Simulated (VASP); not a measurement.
# AgCl (Chlorargyrite) (Fm-3m) in VASP: phonons with PBE

Aim: the phonons of AgCl (Chlorargyrite) with PBE.

Everything below comes from runs of VASP 6.6.1. Logs are shortened: lines on timing, memory, paths and dates and some standing lists are left out, and cuts for length are marked.

**What was measured.**

A printed reference work, monograph reports, for a bulk crystal of AgCl: high-frequency dielectric constant 3.92.

The runs below are set against these values where they give the same quantity.

**1. Starting point**

Symmetry: Fm-3m, No. 225, cubic system. Conventional cell: a = 5.612 Å, b = 5.612 Å, c = 5.612 Å, α = 90.00°, β = 90.00°, γ = 90.00°. Around Ag (site symmetry m-3m) lie 6 Cl at 2.81 Å. Around Cl (site symmetry m-3m) lie 6 Ag at 2.81 Å.

**2. Phonons, PBE**

Contents of INCAR:

```
SYSTEM = AgCl
ALGO = Normal
EDIFF = 1E-8
ENCUT = 520
GGA = PE
IBRION = 8
ISIF = 2
ISMEAR = 0
LASPH = .True.
LCHARG = .False.
LEPSILON = .True.
LREAL = .False.
LWAVE = .False.
NBANDS = 16
NELM = 80
NSW = 1
PREC = Accurate
SIGMA = 0.01
```

Contents of KPOINTS:

```
k-points
0
Gamma
  8 8 8
  0 0 0
```

Contents of POSCAR:

```
AgCl
1.0
    0.0000000000      2.8058183315      2.8058183315
    2.8058183315      0.0000000000      2.8058183315
    2.8058183315      2.8058183315      0.0000000000
Ag Cl
1 1
Direct
    0.0000000000      0.0000000000      0.0000000000
    0.5000000000      0.5000000000      0.5000000000
```

Potentials or basis: VASP PAW PBE potentials, release 64 (Ag, Cl).

On the command line:

```
$ cat potpaw_PBE.64/Ag/POTCAR potpaw_PBE.64/Cl/POTCAR > POTCAR
$ mpirun -np 1 vasp_std > vasp.out
```

OUTCAR:

```text
SYSTEM = AgCl
   EDIFF = 1E-8
   ENCUT = 520
   GGA = PE
   IBRION = 8
   ISIF = 2
   ISMEAR = 0
   LASPH = .True.
   LEPSILON = .True.
   LREAL = .False.
   NELM = 80
   NSW = 1
   PREC = Accurate

 ion  position               nearest neighbor table
   1  0.000  0.000  0.000-   2 2.81   2 2.81   2 2.81   2 2.81   2 2.81   2 2.81
   2  0.500  0.500  0.500-   1 2.81   1 2.81   1 2.81   1 2.81   1 2.81   1 2.81

  LATTYP: Found a face centered cubic cell.
 ALAT       =     5.6116366630

  Lattice vectors:

 A1 = (   0.0000000000,   2.8058183315,   2.8058183315)
 A2 = (   2.8058183315,   0.0000000000,   2.8058183315)
 A3 = (   2.8058183315,   2.8058183315,   0.0000000000)

Analysis of symmetry for initial positions (statically):
=====================================================================
 Subroutine PRICEL returns:
 Original cell was already a primitive cell.

 Routine SETGRP: Setting up the symmetry group for a
 face centered cubic supercell.

 Subroutine GETGRP returns: Found 48 space group operations
 (whereof 48 operations were pure point group operations)
 out of a pool of 48 trial point group operations.

The static configuration has the point symmetry O_h .

Analysis of symmetry for dynamics (positions and initial velocities):
=====================================================================
 Subroutine PRICEL returns:
 Original cell was already a primitive cell.

 Routine SETGRP: Setting up the symmetry group for a
 face centered cubic supercell.

 Subroutine GETGRP returns: Found 48 space group operations
 (whereof 48 operations were pure point group operations)
 out of a pool of 48 trial point group operations.

The dynamic configuration has the point symmetry O_h .

 Subroutine INISYM returns: Found 48 space group operations
 (whereof 48 operations are pure point group operations),
 and found     1 'primitive' translations

----------------------------------------------------------------------------------------

                                     Primitive cell

  volume of cell :      44.1783

  direct lattice vectors                    reciprocal lattice vectors
     0.000000000  2.805818331  2.805818331    -0.178201131  0.178201131  0.178201131
     2.805818331  0.000000000  2.805818331     0.178201131 -0.178201131  0.178201131
     2.805818331  2.805818331  0.000000000     0.178201131  0.178201131 -0.178201131

  length of vectors
     3.968026338  3.968026338  3.968026338     0.308653413  0.308653413  0.308653413

  position of ions in fractional coordinates (direct lattice)
     0.000000000  0.000000000  0.000000000
     0.500000000  0.500000000  0.500000000

  ion indices of the primitive-cell ions
   primitive index   ion index
                 1           1
                 2           2

----------------------------------------------------------------------------------------

 KPOINTS: k-points

Automatic generation of k-mesh.
 Grid dimensions read from file:
 generate k-points for:    8    8    8

 Generating k-lattice:

  Cartesian coordinates                     Fractional coordinates (reciprocal lattice)
[... 607 lines left out ...]
  ---------------------------------------------------
  free energy    TOTEN  =        -0.51027170 eV

  energy without entropy =       -0.51027170

------------------------ aborting loop because EDIFF is reached ----------------------------------------

--------------------------------------- Ionic step        2  -------------------------------------------

------------------------ aborting loop because EDIFF is reached ----------------------------------------

--------------------------------------- Ionic step        3  -------------------------------------------

------------------------ aborting loop because EDIFF is reached ----------------------------------------

 PIEZOELECTRIC TENSOR FIELD DIRECTION 3  (e Angst)
 -----------------------------------------------------------------------------
     0.00044  0.00000 -0.00000           (  0.00001  0.00000 -0.00000)
     0.00000  0.00044  0.00000           (  0.00000  0.00001  0.00000)
    -0.00000  0.00000 -0.00204           ( -0.00000  0.00000  0.00003)

 PIEZOELECTRIC TENSOR FIELD DIRECTION 3  (C/m^2)
 -----------------------------------------------------------------------------
     0.00016  0.00000 -0.00000
     0.00000  0.00016  0.00000
    -0.00000  0.00000 -0.00074

--------------------------------------- Ionic step        4  -------------------------------------------

------------------------ aborting loop because EDIFF is reached ----------------------------------------

[... ionic steps 5 to 6 ...]

--------------------------------------- Ionic step        7  -------------------------------------------

 Free energy of the ion-electron system (eV)
  ---------------------------------------------------
  ---------------------------------------------------
  free energy    TOTEN  =        -0.19117286 eV

  energy without entropy =       -0.19117286

------------------------ aborting loop because EDIFF is reached ----------------------------------------

 INTERNAL STRAIN TENSOR  FOR ION    2  DIRECTION 1   (eV/Angst):
 -----------------------------------------------------------------------------
     0.00836  0.00000 -0.00000
     0.00000  0.01288  0.00000
    -0.00000  0.00000  0.01288

 MACROSCOPIC STATIC DIELECTRIC TENSOR (including local field effects in DFT)
 ------------------------------------------------------
           4.941936     0.000000     0.000000
           0.000000     4.941936    -0.000000
           0.000000     0.000000     4.941936
 ------------------------------------------------------

 PIEZOELECTRIC TENSOR (including local field effects)  for field in x, y, z        (e  Angst)
          XX          YY          ZZ          XY          YZ          ZX
  --------------------------------------------------------------------------------
  x     0.00000     0.00000     0.00000     0.00000     0.00000     0.00000
  y     0.00000     0.00000     0.00000     0.00000     0.00000     0.00000
  z     0.00000     0.00000     0.00000     0.00000     0.00000     0.00000

 PIEZOELECTRIC TENSOR (including local field effects)  for field in x, y, z        (C/m^2)
          XX          YY          ZZ          XY          YZ          ZX
  --------------------------------------------------------------------------------
  x     0.00000     0.00000     0.00000     0.00000     0.00000     0.00000
  y     0.00000     0.00000     0.00000     0.00000     0.00000     0.00000
  z     0.00000     0.00000     0.00000     0.00000     0.00000     0.00000

 BORN EFFECTIVE CHARGES (including local field effects) (in |e|, cummulative output)
 ---------------------------------------------------------------------------------
 ion    1
    1     1.45191    -0.00000     0.00000
    2     0.00000     1.45191     0.00000
    3     0.00000     0.00000     1.45191
 ion    2
    1    -1.45191     0.00000     0.00000
    2    -0.00000    -1.45191     0.00000
    3     0.00000     0.00000    -1.45191

 INTERNAL STRAIN TENSOR FOR ION    2 for displacements in x,y,z  (eV/Angst):
          X           Y           Z          XY          YZ          ZX
  --------------------------------------------------------------------------------
  x     0.00000     0.00000     0.00000     0.00000     0.00000     0.00000
  y     0.00000     0.00000     0.00000     0.00000     0.00000     0.00000
  z     0.00000     0.00000     0.00000     0.00000     0.00000     0.00000

 SECOND DERIVATIVES (NOT SYMMETRIZED)
 ------------------------------------
               1X          1Y          1Z          2X          2Y          2Z
  1X    -0.794091    0.000000    0.000000    0.794091    0.000000    0.000000
  1Y     0.000000   -0.794091    0.000000    0.000000    0.794091    0.000000
  1Z     0.000000    0.000000   -0.794091    0.000000    0.000000    0.794091
  2X     0.794767    0.000000    0.000000   -0.794767    0.000000    0.000000
  2Y     0.000000    0.794767    0.000000    0.000000   -0.794767    0.000000
  2Z     0.000000    0.000000    0.794767    0.000000    0.000000   -0.794767

 Eigenvectors and eigenvalues of the dynamical matrix
 ----------------------------------------------------

   1 f  =    2.697783 THz    16.950669 2PiTHz   89.988346 cm-1    11.157128 meV
             X         Y         Z           dx          dy          dz
      0.000000  0.000000  0.000000    -0.497202   -0.000000   -0.000000
      2.805818  2.805818  2.805818     0.867635    0.000000    0.000000
[... 21 lines left out ...]
   6 f/i=    0.000495 THz     0.003111 2PiTHz    0.016518 cm-1     0.002048 meV
             X         Y         Z           dx          dy          dz
      0.000000  0.000000  0.000000     0.000000    0.000000    0.867635
      2.805818  2.805818  2.805818     0.000000    0.000000    0.497202

--------------------------------------------------------------------------------------------------------

 MACROSCOPIC STATIC DIELECTRIC TENSOR IONIC CONTRIBUTION
 ------------------------------------------------------
          10.868763     0.000000    -0.000000
           0.000000    10.868763    -0.000000
          -0.000000     0.000000    10.868763
 ------------------------------------------------------

 ELASTIC MODULI CONTR FROM IONIC RELAXATION (kBar)
 Direction    XX          YY          ZZ          XY          YZ          ZX
 --------------------------------------------------------------------------------
 XX           0.0000      0.0000      0.0000      0.0000      0.0000      0.0000
 YY           0.0000      0.0000      0.0000      0.0000      0.0000      0.0000
 ZZ           0.0000      0.0000      0.0000      0.0000      0.0000      0.0000
 XY           0.0000      0.0000      0.0000      0.0000      0.0000      0.0000
 YZ           0.0000      0.0000      0.0000      0.0000      0.0000      0.0000
 ZX           0.0000      0.0000      0.0000      0.0000      0.0000      0.0000
 --------------------------------------------------------------------------------

 PIEZOELECTRIC TENSOR IONIC CONTR  for field in x, y, z        (C/m^2)
          XX          YY          ZZ          XY          YZ          ZX
  --------------------------------------------------------------------------------
  x     0.00000     0.00000     0.00000     0.00000     0.00000     0.00000
  y     0.00000     0.00000     0.00000     0.00000     0.00000     0.00000
  z     0.00000     0.00000     0.00000     0.00000     0.00000     0.00000
```

It took 5.4 min on 1 thread of Intel Xeon Platinum 8375C at 2.90GHz (Ice Lake), shared host; peak memory 0.27 GiB.

What came out:

* Electronic dielectric tensor (diagonal): 4.94
* Born charges (mean of the diagonal): Ag +1.45; Cl -1.45 e
* Highest phonon frequency at Γ, LO-TO splitting left out: 90 cm⁻¹

Phonon frequencies in cm⁻¹ (negative: imaginary):
| q point | frequencies |
| --- | --- |
| (0.000, 0.000, 0.000) | 0 0 0 90 90 90 |

Electronic dielectric tensor:
```
4.94 0.00 0.00
0.00 4.94 0.00
0.00 0.00 4.94
```

Born effective charge tensors (e):
atom 1, Ag
```
1.45 0.00 0.00
0.00 1.45 0.00
0.00 0.00 1.45
```
atom 2, Cl
```
-1.45  0.00  0.00
 0.00 -1.45  0.00
 0.00  0.00 -1.45
```

**3. Comparison with measurements**

Step 2. Against the measured high-frequency dielectric constant of AgCl, 3.92 (a printed reference work, monograph), the calculated 4.94 is off by +26.1 %.
